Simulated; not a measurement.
# TiO2: a relaxation, part 2 of 3

Aim: for TiO2, find the bulk's equilibrium cell, then relax bulk Au.

DFT PBE, scalar-relativistic, plane waves, PAW.

### 3 Relaxing cell and atoms

input.yaml

```yaml
crystal:
  lattice:
    - [-1.89126984, 1.89126984, 4.80751079]
    - [1.89126984, -1.89126984, 4.80751079]
    - [1.89126984, 1.89126984, -4.80751079]
  atoms:
    - { symbol: Ti, position: [0.0, 0.0, 0.0] }
    - { symbol: Ti, position: [0.75, 0.25, 0.5] }
    - { symbol: O, position: [0.95715212, 0.45715212, 0.5] }
    - { symbol: O, position: [0.20715212, 0.20715212, 0.0] }
    - { symbol: O, position: [0.54284788, 0.04284788, 0.5] }
    - { symbol: O, position: [0.79284788, 0.79284788, 0.0] }
basis:
  ecutwfc: 420
kpoints:
  mp_grid: { grid: [10, 10, 10] }
hamiltonian:
  xc: pbe
scf:
  occupations: { method: gaussian, width: 0.02 }
output:
  forces: true
  stress: true
  eigenvalues: true
  write_density: true
  write_potential: true
  elf: true
  volumetric_format: npy
relax:
  adjacent_minimum: "off"
  f_tol: 0.005
  max_steps: 80
  cell: { stress_tol: 0.05 }
```

Started as:

```
dft run input.yaml --threads 8 --pin off --max-ram 20480MiB --backend cpu --events-out ev --progress --plain --runs-dir out
```

Output:

```text
Warning: RAYON_NUM_THREADS=8 ignored (pool sized by the plan → 8); use --threads N
Engine: dft, aarch64-unknown-linux-gnu
Pseudopotentials: kind: paw
Pseudopotential: Ti, paw, valence charge 12, recommended cutoff 420 eV (normal), Ti.paw
Pseudopotential: O, paw, valence charge 6, recommended cutoff 420 eV (normal), O.paw
Functional definition: PBE
  parameter kappa = 0.804
  parameter beta = 0.06672455060314922
  exchange = pbe_x(kappa = kappa, mu = beta*pi^2/3)
  correlation = pbe_c(beta = beta)
Crystal: 6 atoms, lattice volume = 68.784 Å³
Basis set: ecut = 420 eV, 1333 PW (Γ), exchange–correlation on 80×80×80 points (8 copies of the dense FFT grid, shifted against one another)
Bands: 30, of which v1, the nominal top of the filled ones, is band 24 counted from 1 (23 counted from 0)
Symmetry: 16 space group operations
Space group: I41/amd (ITA 141), of the structure as read, at distance tolerance 4.1e-5 Å
k-points: 102 of 1000
Non-local potential: Ti, projectors of the file, l = 0: 3, l = 1: 2, l = 2: 3, l = 3: 1
Non-local potential: O, projectors of the file, l = 0: 2, l = 1: 2, l = 2: 1
PAW form: soft (Blöchl's): semilocal exchange-correlation on the pseudo side does not see the compensation charge
PAW one-centre angular grid: Ti, 590 points (default); XC on 64 Gauss nodes
PAW one-centre angular grid: O, 110 points (default); XC on 64 Gauss nodes
Initial density: superposition of atomic densities (neutral atoms: chi_scale 0, normalization atom), corrected by the library's trained network
Initial wavefunctions: pseudopotential atomic-orbital guess
Functional: x = pbe(κ = 0.804, μ = 0.2195149727645171), c = pbe(β = 0.06672455060314922)
SCF iter   1: F=—  HF=-7277.486002 eV  |F-HF|=—  |Δ(HF+E_count)|=         —  Δρ=3.38e-3  dr2=2.68e-3  ethr=1.77e-3  ⟨swp⟩=5.5  Hψ=12749  notcnv=0
preconditioner: auto → none  [insulator: Δε(μ)=2.163 eV  Ē_g=9.617 eV  σ=0.020 eV  W_gap=1.00  n_scr=14 (ndim 8)  ℏωp=25.3 eV  f_vac=0.104  D(μ)=0.00/eV (n_scr^D=0)  ε∞_Penn≈7.9]
SCF iter   2: F=—  HF=-7277.487641 eV  |F-HF|=—  |Δ(HF+E_count)|=   1.64e-3  Δρ=2.31e-3  dr2=2.44e-3  ethr=5.57e-6  ⟨swp⟩=2.7  Hψ=6424  notcnv=0  defer=171
SCF iter   3: F=—  HF=-7277.487704 eV  |F-HF|=—  |Δ(HF+E_count)|=   6.27e-5  Δρ=1.48e-3  dr2=9.96e-4  ethr=5.07e-6  ⟨swp⟩=2.0  Hψ=4893  notcnv=0  defer=171
SCF iter   4: F=—  HF=-7277.487843 eV  |F-HF|=—  |Δ(HF+E_count)|=   1.39e-4  Δρ=6.12e-4  dr2=1.54e-4  ethr=2.07e-6  ⟨swp⟩=2.0  Hψ=3503  notcnv=0  defer=171
SCF iter   5: F=—  HF=-7277.487892 eV  |F-HF|=—  |Δ(HF+E_count)|=   4.91e-5  Δρ=1.24e-4  dr2=6.22e-6  ethr=3.22e-7  ⟨swp⟩=2.0  Hψ=3807  notcnv=0  defer=171
SCF iter   6: F=—  HF=-7277.487809 eV  |F-HF|=—  |Δ(HF+E_count)|=   8.30e-5  Δρ=1.27e-5  dr2=2.96e-8  ethr=2.08e-10  ⟨swp⟩=10.0  Hψ=22527  notcnv=0
SCF iter   7: F=-7277.487809 eV  HF=-7277.487809 eV  |F-HF|=1.10e-9  |Δ(HF+E_count)|=   7.18e-8  Δρ=1.78e-6  dr2=7.27e-10  ethr=6.16e-11  ⟨swp⟩=5.9  Hψ=17677  notcnv=0
SCF 1 converged in 7 iterations: F = -7277.487809 eV  dr2 = 7.27e-10
relax step   1: F+E_penalty+E_count = -7277.48780930 eV  Δ(F+E_penalty+E_count) = +0.000e0 eV  max|allowed force component| = 4.808e-2 eV/Å  Δτ_max = 0.0000 Å  P = +3.414 GPa  Ω = 68.784 Å³  (7 SCF iters, dr2 threshold 1.00e-7 eV, accepted)
Crystal: 6 atoms, lattice volume = 69.576 Å³
Basis set: ecut = 420 eV, 1349 PW (Γ), exchange–correlation on 80×80×80 points (8 copies of the dense FFT grid, shifted against one another)
Initial density: handed on by an earlier stage of this run
Initial wavefunctions: those handed on with the density
iter 1 solved again at ethr=6.20e-6 eV; its pass at ethr=3.10e-3 eV (dr2=2.98e-3 eV) is discarded
SCF iter   1: F=—  HF=-7277.495650 eV  |F-HF|=—  |Δ(HF+E_count)|=         —  Δρ=1.97e-3  dr2=2.39e-3  ethr=6.20e-6  ⟨swp⟩=2.0  Hψ=16989  notcnv=0
preconditioner: auto → Resta (q_TF=auto, 2.565 Å⁻¹)  ε∞=8.0  [insulator: Δε(μ)=2.124 eV  Ē_g=9.520 eV  σ=0.020 eV  W_gap=1.00  n_scr=22 (ndim 8)  ℏωp=25.2 eV  f_vac=0.108  D(μ)=0.00/eV (n_scr^D=0)  ε∞_Penn≈8.0]
SCF iter   2: F=—  HF=-7277.495201 eV  |F-HF|=—  |Δ(HF+E_count)|=   4.49e-4  Δρ=9.45e-4  dr2=7.74e-4  ethr=4.99e-6  ⟨swp⟩=2.0  Hψ=5300  notcnv=0
SCF iter   3: F=—  HF=-7277.495101 eV  |F-HF|=—  |Δ(HF+E_count)|=   1.00e-4  Δρ=4.20e-4  dr2=1.91e-4  ethr=1.61e-6  ⟨swp⟩=2.0  Hψ=4867  notcnv=0
SCF iter   4: F=—  HF=-7277.494996 eV  |F-HF|=—  |Δ(HF+E_count)|=   1.04e-4  Δρ=1.72e-4  dr2=4.23e-5  ethr=3.99e-7  ⟨swp⟩=2.1  Hψ=4698  notcnv=0
SCF iter   5: F=—  HF=-7277.495005 eV  |F-HF|=—  |Δ(HF+E_count)|=   8.79e-6  Δρ=3.97e-5  dr2=1.99e-6  ethr=8.81e-8  ⟨swp⟩=2.0  Hψ=4298  notcnv=0
SCF iter   6: F=-7277.495008 eV  HF=-7277.495008 eV  |F-HF|=1.03e-7  |Δ(HF+E_count)|=   2.67e-6  Δρ=8.49e-6  dr2=6.20e-8  ethr=1.25e-9  ⟨swp⟩=10.0  Hψ=22174  notcnv=0
SCF 2 converged in 6 iterations: F = -7277.495008 eV  dr2 = 6.20e-8
relax step   2: F+E_penalty+E_count = -7277.49500789 eV  Δ(F+E_penalty+E_count) = -7.199e-3 eV  max|allowed force component| = 8.111e-3 eV/Å  Δτ_max = 0.0029 Å  P = +0.983 GPa  Ω = 69.576 Å³  energy of the carried Pulay correction = -3.334e-3 eV  (6 SCF iters, dr2 threshold 6.00e-7 eV, accepted)
Crystal: 6 atoms, lattice volume = 69.917 Å³
Basis set: ecut = 420 eV, 1365 PW (Γ), exchange–correlation on 80×80×80 points (8 copies of the dense FFT grid, shifted against one another)
iter 1 solved again at ethr=1.04e-6 eV; its pass at ethr=3.10e-3 eV (dr2=4.99e-4 eV) is discarded
SCF iter   1: F=—  HF=-7277.494811 eV  |F-HF|=—  |Δ(HF+E_count)|=         —  Δρ=7.99e-4  dr2=3.97e-4  ethr=1.04e-6  ⟨swp⟩=2.0  Hψ=16950  notcnv=0
preconditioner: auto → Resta (q_TF=auto, 2.563 Å⁻¹)  ε∞=8.0  [insulator: Δε(μ)=2.127 eV  Ē_g=9.495 eV  σ=0.020 eV  W_gap=1.00  n_scr=22 (ndim 8)  ℏωp=25.1 eV  f_vac=0.108  D(μ)=0.00/eV (n_scr^D=0)  ε∞_Penn≈8.0]
SCF iter   2: F=—  HF=-7277.494647 eV  |F-HF|=—  |Δ(HF+E_count)|=   1.64e-4  Δρ=3.94e-4  dr2=1.30e-4  ethr=8.27e-7  ⟨swp⟩=2.0  Hψ=4692  notcnv=0
SCF iter   3: F=—  HF=-7277.494632 eV  |F-HF|=—  |Δ(HF+E_count)|=   1.53e-5  Δρ=1.76e-4  dr2=3.22e-5  ethr=2.71e-7  ⟨swp⟩=2.0  Hψ=3827  notcnv=0
SCF iter   4: F=—  HF=-7277.494632 eV  |F-HF|=—  |Δ(HF+E_count)|=   2.37e-7  Δρ=7.06e-5  dr2=6.83e-6  ethr=6.70e-8  ⟨swp⟩=2.0  Hψ=4695  notcnv=0
SCF iter   5: F=-7277.494634 eV  HF=-7277.494634 eV  |F-HF|=4.09e-7  |Δ(HF+E_count)|=   2.01e-6  Δρ=1.65e-5  dr2=3.23e-7  ethr=1.25e-9  ⟨swp⟩=7.1  Hψ=20357  notcnv=0
SCF 3 converged in 5 iterations: F = -7277.494634 eV  dr2 = 3.23e-7
relax step   3: F+E_penalty+E_count = -7277.49463415 eV  Δ(F+E_penalty+E_count) = +3.737e-4 eV  max|allowed force component| = 2.581e-3 eV/Å  Δτ_max = 0.0019 Å  P = +0.010 GPa  Ω = 69.917 Å³  energy of the carried Pulay correction = -4.754e-3 eV  (5 SCF iters, dr2 threshold 6.00e-7 eV, accepted)
Initial wavefunctions: pseudopotential atomic-orbital guess (no wavefunctions were taken with the density)
iter 1 solved again at ethr=1.48e-8 eV; its pass at ethr=3.10e-3 eV (dr2=7.11e-6 eV) is discarded
SCF iter   1: F=—  HF=-7277.499718 eV  |F-HF|=—  |Δ(HF+E_count)|=         —  Δρ=2.02e-4  dr2=3.16e-6  ethr=1.48e-8  ⟨swp⟩=3.1  Hψ=20994  notcnv=0
preconditioner: auto → Resta (q_TF=auto, 2.563 Å⁻¹)  ε∞=8.0  [insulator: Δε(μ)=2.132 eV  Ē_g=9.499 eV  σ=0.020 eV  W_gap=1.00  n_scr=22 (ndim 8)  ℏωp=25.1 eV  f_vac=0.107  D(μ)=0.00/eV (n_scr^D=0)  ε∞_Penn≈8.0]
SCF iter   2: F=—  HF=-7277.499809 eV  |F-HF|=—  |Δ(HF+E_count)|=   9.18e-5  Δρ=1.03e-4  dr2=1.57e-6  ethr=6.59e-9  ⟨swp⟩=2.0  Hψ=4692  notcnv=0
SCF iter   3: F=—  HF=-7277.499861 eV  |F-HF|=—  |Δ(HF+E_count)|=   5.21e-5  Δρ=4.98e-5  dr2=4.51e-7  ethr=3.28e-9  ⟨swp⟩=2.0  Hψ=4147  notcnv=0
SCF iter   4: F=—  HF=-7277.499874 eV  |F-HF|=—  |Δ(HF+E_count)|=   1.21e-5  Δρ=5.99e-6  dr2=4.58e-8  ethr=9.39e-10  ⟨swp⟩=2.1  Hψ=4230  notcnv=0
SCF iter   5: F=—  HF=-7277.499874 eV  |F-HF|=—  |Δ(HF+E_count)|=   2.24e-8  Δρ=2.48e-6  dr2=6.83e-9  ethr=9.55e-11  ⟨swp⟩=2.0  Hψ=4198  notcnv=0
SCF iter   6: F=—  HF=-7277.499874 eV  |F-HF|=—  |Δ(HF+E_count)|=   2.05e-8  Δρ=4.36e-7  dr2=9.75e-11  ethr=1.42e-11  ⟨swp⟩=2.0  Hψ=4664  notcnv=0
SCF iter   7: F=-7277.499874 eV  HF=-7277.499874 eV  |F-HF|=1.82e-12  |Δ(HF+E_count)|=  1.71e-10  Δρ=5.03e-8  dr2=1.44e-12  ethr=1.00e-12  ⟨swp⟩=6.0  Hψ=13325  notcnv=0
SCF 4 converged in 7 iterations: F = -7277.499874 eV  dr2 = 1.44e-12
relax step   4: F+E_penalty+E_count = -7277.49987363 eV  Δ(F+E_penalty+E_count) = -5.239e-3 eV  max|allowed force component| = 2.495e-3 eV/Å  Δτ_max = 0.0000 Å  P = +0.149 GPa  Ω = 69.917 Å³  stress off target by 2.09e-1 GPa  SCF on the basis re-selected at this cell (its energy is not comparable with the rows above)  (7 SCF iters)
basis re-selected at this cell: Δ(F+E_penalty+E_count) = -5.239e-3 eV, ΔP = +0.139 GPa vs the last step (what re-selecting the basis moved, of the pressure what is left beyond the Pulay correction that the steps carried, after the strain that the cell walked since its last selection, with what the two solves' SCF thresholds leave and, on support functions, any second-order correction that the steps lacked; it is no measure of the basis error at this ecutwfc). This SCF's stress stands 2.09e-1 GPa from its target on what of the cell is left free (relax.cell.stress_tol is 5.00e-2 GPa) and its largest allowed force component is 2.49e-3 eV/Å (relax.f_tol is 5.00e-3 eV/Å): not within both, so this SCF does not close the relaxation
Crystal: 6 atoms, lattice volume = 69.988 Å³
iter 1 solved again at ethr=3.85e-8 eV; its pass at ethr=3.10e-3 eV (dr2=1.85e-5 eV) is discarded
SCF iter   1: F=—  HF=-7277.499730 eV  |F-HF|=—  |Δ(HF+E_count)|=         —  Δρ=1.77e-4  dr2=1.31e-5  ethr=3.85e-8  ⟨swp⟩=2.9  Hψ=17244  notcnv=0
preconditioner: auto → Resta (q_TF=auto, 2.562 Å⁻¹)  ε∞=8.0  [insulator: Δε(μ)=2.134 eV  Ē_g=9.494 eV  σ=0.020 eV  W_gap=1.00  n_scr=22 (ndim 8)  ℏωp=25.1 eV  f_vac=0.108  D(μ)=0.00/eV (n_scr^D=0)  ε∞_Penn≈8.0]
SCF iter   2: F=—  HF=-7277.499632 eV  |F-HF|=—  |Δ(HF+E_count)|=   9.81e-5  Δρ=1.01e-4  dr2=4.23e-6  ethr=2.72e-8  ⟨swp⟩=2.0  Hψ=4427  notcnv=0
SCF iter   3: F=—  HF=-7277.499632 eV  |F-HF|=—  |Δ(HF+E_count)|=   4.48e-7  Δρ=5.62e-5  dr2=1.56e-6  ethr=8.82e-9  ⟨swp⟩=2.1  Hψ=4052  notcnv=0
SCF iter   4: F=-7277.499633 eV  HF=-7277.499633 eV  |F-HF|=6.39e-8  |Δ(HF+E_count)|=   4.50e-7  Δρ=1.04e-5  dr2=6.66e-8  ethr=2.28e-10  ⟨swp⟩=6.9  Hψ=19813  notcnv=0
SCF 5 converged in 4 iterations: F = -7277.499633 eV  dr2 = 6.66e-8
relax step   5: F+E_penalty+E_count = -7277.49963271 eV  Δ(F+E_penalty+E_count) = +2.409e-4 eV  max|allowed force component| = 1.192e-3 eV/Å  Δτ_max = 0.0017 Å  P = +0.006 GPa  Ω = 69.988 Å³  energy of the carried Pulay correction = -3.049e-4 eV  (4 SCF iters, dr2 threshold 1.09e-7 eV, accepted)
iter 1 solved again at ethr=6.14e-9 eV; its pass at ethr=3.10e-3 eV (dr2=2.95e-6 eV) is discarded
SCF iter   1: F=—  HF=-7277.499899 eV  |F-HF|=—  |Δ(HF+E_count)|=         —  Δρ=7.33e-5  dr2=1.60e-7  ethr=6.14e-9  ⟨swp⟩=3.6  Hψ=22116  notcnv=0
preconditioner: auto → Resta (q_TF=auto, 2.562 Å⁻¹)  ε∞=8.0  [insulator: Δε(μ)=2.135 eV  Ē_g=9.495 eV  σ=0.020 eV  W_gap=1.00  n_scr=22 (ndim 8)  ℏωp=25.1 eV  f_vac=0.107  D(μ)=0.00/eV (n_scr^D=0)  ε∞_Penn≈8.0]
SCF iter   2: F=—  HF=-7277.499860 eV  |F-HF|=—  |Δ(HF+E_count)|=   3.86e-5  Δρ=3.74e-5  dr2=7.00e-8  ethr=3.33e-10  ⟨swp⟩=2.7  Hψ=5581  notcnv=0
SCF iter   3: F=—  HF=-7277.499879 eV  |F-HF|=—  |Δ(HF+E_count)|=   1.87e-5  Δρ=1.37e-5  dr2=3.04e-8  ethr=1.46e-10  ⟨swp⟩=2.0  Hψ=4261  notcnv=0
SCF iter   4: F=—  HF=-7277.499881 eV  |F-HF|=—  |Δ(HF+E_count)|=   2.33e-6  Δρ=2.46e-6  dr2=2.73e-9  ethr=6.34e-11  ⟨swp⟩=2.0  Hψ=4069  notcnv=0
SCF iter   5: F=—  HF=-7277.499881 eV  |F-HF|=—  |Δ(HF+E_count)|=   4.53e-8  Δρ=8.00e-7  dr2=3.35e-10  ethr=5.69e-12  ⟨swp⟩=2.0  Hψ=4103  notcnv=0
SCF iter   6: F=-7277.499881 eV  HF=-7277.499881 eV  |F-HF|=2.55e-11  |Δ(HF+E_count)|=   6.73e-9  Δρ=1.71e-7  dr2=1.37e-11  ethr=1.00e-12  ⟨swp⟩=4.3  Hψ=14454  notcnv=0
SCF 6 converged in 6 iterations: F = -7277.499881 eV  dr2 = 1.37e-11
relax step   6: F+E_penalty+E_count = -7277.49988148 eV  Δ(F+E_penalty+E_count) = -2.488e-4 eV  max|allowed force component| = 1.210e-3 eV/Å  Δτ_max = 0.0000 Å  P = +0.010 GPa  Ω = 69.988 Å³  stress off target by 4.27e-2 GPa  SCF on the basis re-selected at this cell (its energy is not comparable with the rows above)  (6 SCF iters)
basis re-selected at this cell: Δ(F+E_penalty+E_count) = -2.488e-4 eV, ΔP = +0.004 GPa vs the last step (what re-selecting the basis moved, of the pressure what is left beyond the Pulay correction that the steps carried, after the strain that the cell walked since its last selection, with what the two solves' SCF thresholds leave and, on support functions, any second-order correction that the steps lacked; it is no measure of the basis error at this ecutwfc). This SCF's stress stands 4.27e-2 GPa from its target on what of the cell is left free (relax.cell.stress_tol is 5.00e-2 GPa) and its largest allowed force component is 1.21e-3 eV/Å (relax.f_tol is 5.00e-3 eV/Å): within both
SCF converged after 6 iterations
Free energy (F): -7277.499881 eV
Harris-Foulkes:  -7277.499881 eV  (|F-HF|=2.55e-11)
Internal energy: -7277.499881 eV  (E = F + TS)
E sigma→0 (E₀):  -7277.499881 eV
Fermi energy:    8.031777 eV
--- Per-component energies (eV) ---
  E_band       = -471.277998
  E_kinetic    = 1244.866128
  E_local      = -3616.079411  (includes V_loc(G=0)·N_el)
  E_nonlocal   = 196.372323
  E_hartree    = 1401.054516
  E_xc         = -492.101567
  E_vxc        = -623.122974  (∫ρ·V_xc dr)
  E_paw        = -2721.733817  (= ΣΔE_a)
  E_vpaw       = -475.433290  (= ΣTr[D̂ρ^β])
  E_aug_tail   = 0.010155  (compensation charges beyond the density's cutoff)
  E_ewald      = -3289.888207
  E_smearing   = -0.000000  (= −TS)
  E_closure    = -0.000000  (closes the sum)
  Σ components = -7277.499881   (vs F -7277.499881, Δ=0.00e0)
--- Forces (eV/Å), atoms counted from 1 ---
  atom   1  Ti     0.00000000     0.00000000    -0.00000000
  atom   2  Ti    -0.00000000     0.00000000     0.00000000
  atom   3  O     -0.00000000     0.00000000     0.00121002
  atom   4  O      0.00000000     0.00000000     0.00121002
  atom   5  O     -0.00000000     0.00000000    -0.00121002
  atom   6  O      0.00000000     0.00000000    -0.00121002
  max |Σ_I F_I| component: 1.86e-17 eV/Å
--- Stress (GPa, compression-positive) ---
       -0.006595      -0.000000       0.000000
       -0.000000      -0.006595      -0.000000
        0.000000      -0.000000       0.042668
  P = ⅓ Tr σ = 0.0098 GPa (0.098 kbar)
--- Band table (eV; the first three rows and the last of 102) ---
  k-point 0: bands = ["-49.4288", "-49.3770", "-25.8692", "-25.6527", "-25.6527", "-25.5907", "-25.5907", "-25.5140", "-10.5818", "-9.5620", "-9.4885", "-9.1078", "3.0921", "3.1959", "3.1959", "3.5992", "4.9839", "4.9839", "5.0111", "6.1820", "6.1820", "6.1906", "6.5542", "6.5542", "9.0993", "9.7675", "10.9560", "10.9560", "10.9616", "10.9616"]
  k-point 1: bands = ["-49.4272", "-49.3779", "-25.8680", "-25.6692", "-25.6585", "-25.6000", "-25.5911", "-25.5112", "-10.4896", "-9.5073", "-9.4498", "-9.0839", "2.9968", "3.0803", "3.0863", "3.6136", "4.7909", "5.0728", "5.1208", "5.9631", "5.9821", "6.0955", "6.2370", "6.6691", "9.5077", "9.8301", "10.5330", "10.7377", "10.7945", "10.9070"]
  k-point 2: bands = ["-49.4225", "-49.3806", "-25.8649", "-25.7089", "-25.6730", "-25.6245", "-25.5900", "-25.5091", "-10.2351", "-9.3698", "-9.3436", "-9.0234", "2.6289", "2.8478", "3.0395", "3.7096", "4.3879", "4.8723", "5.0807", "5.3417", "5.4058", "5.8482", "6.3823", "6.7739", "9.8654", "10.0888", "10.2570", "10.5613", "10.6013", "11.0310"]
  k-point 101: bands = ["-49.4030", "-49.4030", "-25.6945", "-25.6945", "-25.6732", "-25.6732", "-25.5700", "-25.5700", "-10.0368", "-10.0368", "-9.3555", "-9.3555", "3.2735", "3.2735", "3.3445", "3.3445", "5.0053", "5.0053", "5.6446", "5.6446", "5.7408", "5.7408", "6.8728", "6.8728", "9.4226", "9.4226", "10.6839", "10.6839", "11.2432", "11.2432"]
--- Relaxed structure (4 steps of the walk, 4 accepted, 2 SCFs on fresh bases) ---
  F+E_penalty+E_count = -7277.49988148 eV   max|allowed force component| = 1.210e-3 eV/Å   (the final SCF, on the basis selected at the relaxed cell)
  cell:  # Å, volume = 69.9883 Å³
    - [-1.8995999947340303, 1.8995999947340303, 4.848873191589154]
    - [1.8995999947340303, -1.8995999947340303, 4.848873191589154]
    - [1.8995999947340303, 1.8995999947340303, -4.848873191589154]
  atoms:
    - { symbol: Ti, position: [3.382838499522654e-20, 3.3828384995226613e-20, 8.416440900857841e-35] }
    - { symbol: Ti, position: [0.7499999999999999, 0.24999999999999997, 0.49999999999999983] }
    - { symbol: O, position: [0.9564814580776495, 0.45648145807764956, 0.49999999999999983] }
    - { symbol: O, position: [0.20648145807764945, 0.20648145807764945, -1.0053154877325137e-34] }
    - { symbol: O, position: [0.5435185419223504, 0.043518541922350495, 0.49999999999999994] }
    - { symbol: O, position: [0.7935185419223503, 0.7935185419223503, -3.7351049395268847e-35] }
```

It took 14 s on 8 threads of Arm Neoverse V1, shared host; peak memory 0.6 GiB.

Relaxation path:

```csv
step,E - E(step 1) (eV/cell),largest force component (eV/Å),pressure (GPa),volume (Å³)
1,0.0000,0.0481,3.41,68.78
2,-0.0072,0.0081,0.98,69.58
3,-0.0068,0.0026,0.01,69.92
4,-0.0121,0.0025,0.15,69.92
5,-0.0118,0.0012,0.01,69.99
6,-0.0121,0.0012,0.01,69.99
```

Step 1 is the start. Steps 4, 6 each repeat the geometry before them on a plane-wave basis chosen anew, so the energy can jump there without any move.

Lengths and angles in the start's conventional setting:

|  | before | after | change |
| --- | --- | --- | --- |
| a (Å) | 3.783 | 3.799 | +0.4 % |
| b (Å) | 3.783 | 3.799 | +0.4 % |
| c (Å) | 9.615 | 9.698 | +0.9 % |
| volume (Å³/atom) | 11.46 | 11.66 | +1.8 % |
| shortest distance (Å) | 1.936 | 1.946 | +0.5 % |
| space group (0.01 Å) | I4_1/amd | I4_1/amd | same |

Forces and stress were held to the start's 16 operations: a distortion of lower symmetry was not tested.

The maps below are laid out on this run's own conventional cell (a, b, c = 3.799, 3.799, 9.698 Å).

Density in a lattice plane of the grid's cell (edges 3.80 and 9.70 Å, at 0.000 of the third edge), which holds Ti and O.

Ten even steps from '0' (0.02 e/Å³) to '9' (10.01 e/Å³):
```
5301474103
0000121000
2100000001
7410353014
4201797102
0000353000
0000000000
0000121000
0000474000
0000242000
0000000000
0000000000
0000000000
0000000000
4200000002
7400000004
2100000001
0000000000
5300000003
9710242017
```
Columns run along the first of these edges and rows up along the second, over one cell in 10 and 20 even steps from the bottom left corner. Atoms in the plane (fractional): Ti at (0.00, 0.00), Ti at (0.50, 0.75), O at (0.50, 0.96), O at (0.00, 0.21), O at (0.50, 0.54), O at (0.00, 0.79).

ELF in the same plane.

Values, 12 rows by 6 columns:
```
0.34 0.07 0.73 0.71 0.72 0.08
0.71 0.73 0.07 0.34 0.08 0.72
0.77 0.70 0.58 0.00 0.58 0.70
0.33 0.07 0.08 0.34 0.08 0.07
0.01 0.23 0.80 0.71 0.80 0.23
0.00 0.15 0.79 0.77 0.79 0.15
0.01 0.01 0.13 0.33 0.13 0.01
0.33 0.13 0.01 0.01 0.01 0.13
0.77 0.79 0.15 0.00 0.15 0.79
0.71 0.80 0.23 0.01 0.23 0.80
0.34 0.08 0.07 0.33 0.07 0.08
0.00 0.58 0.70 0.77 0.70 0.58
```
Columns run along the first of these edges and rows up along the second, over one cell in 6 and 12 even steps from the bottom left corner. Atoms in the plane (fractional): Ti at (0.00, 0.00), Ti at (0.50, 0.75), O at (0.50, 0.96), O at (0.00, 0.21), O at (0.50, 0.54), O at (0.00, 0.79).

Both are smooth fields of the valence electrons: close to the nuclei they are not physical.

Maxima of ELF outside the ion cores: 0.84 in the shell around O, 0.6 Å from O.

(Part 2 of 3 ends here.)
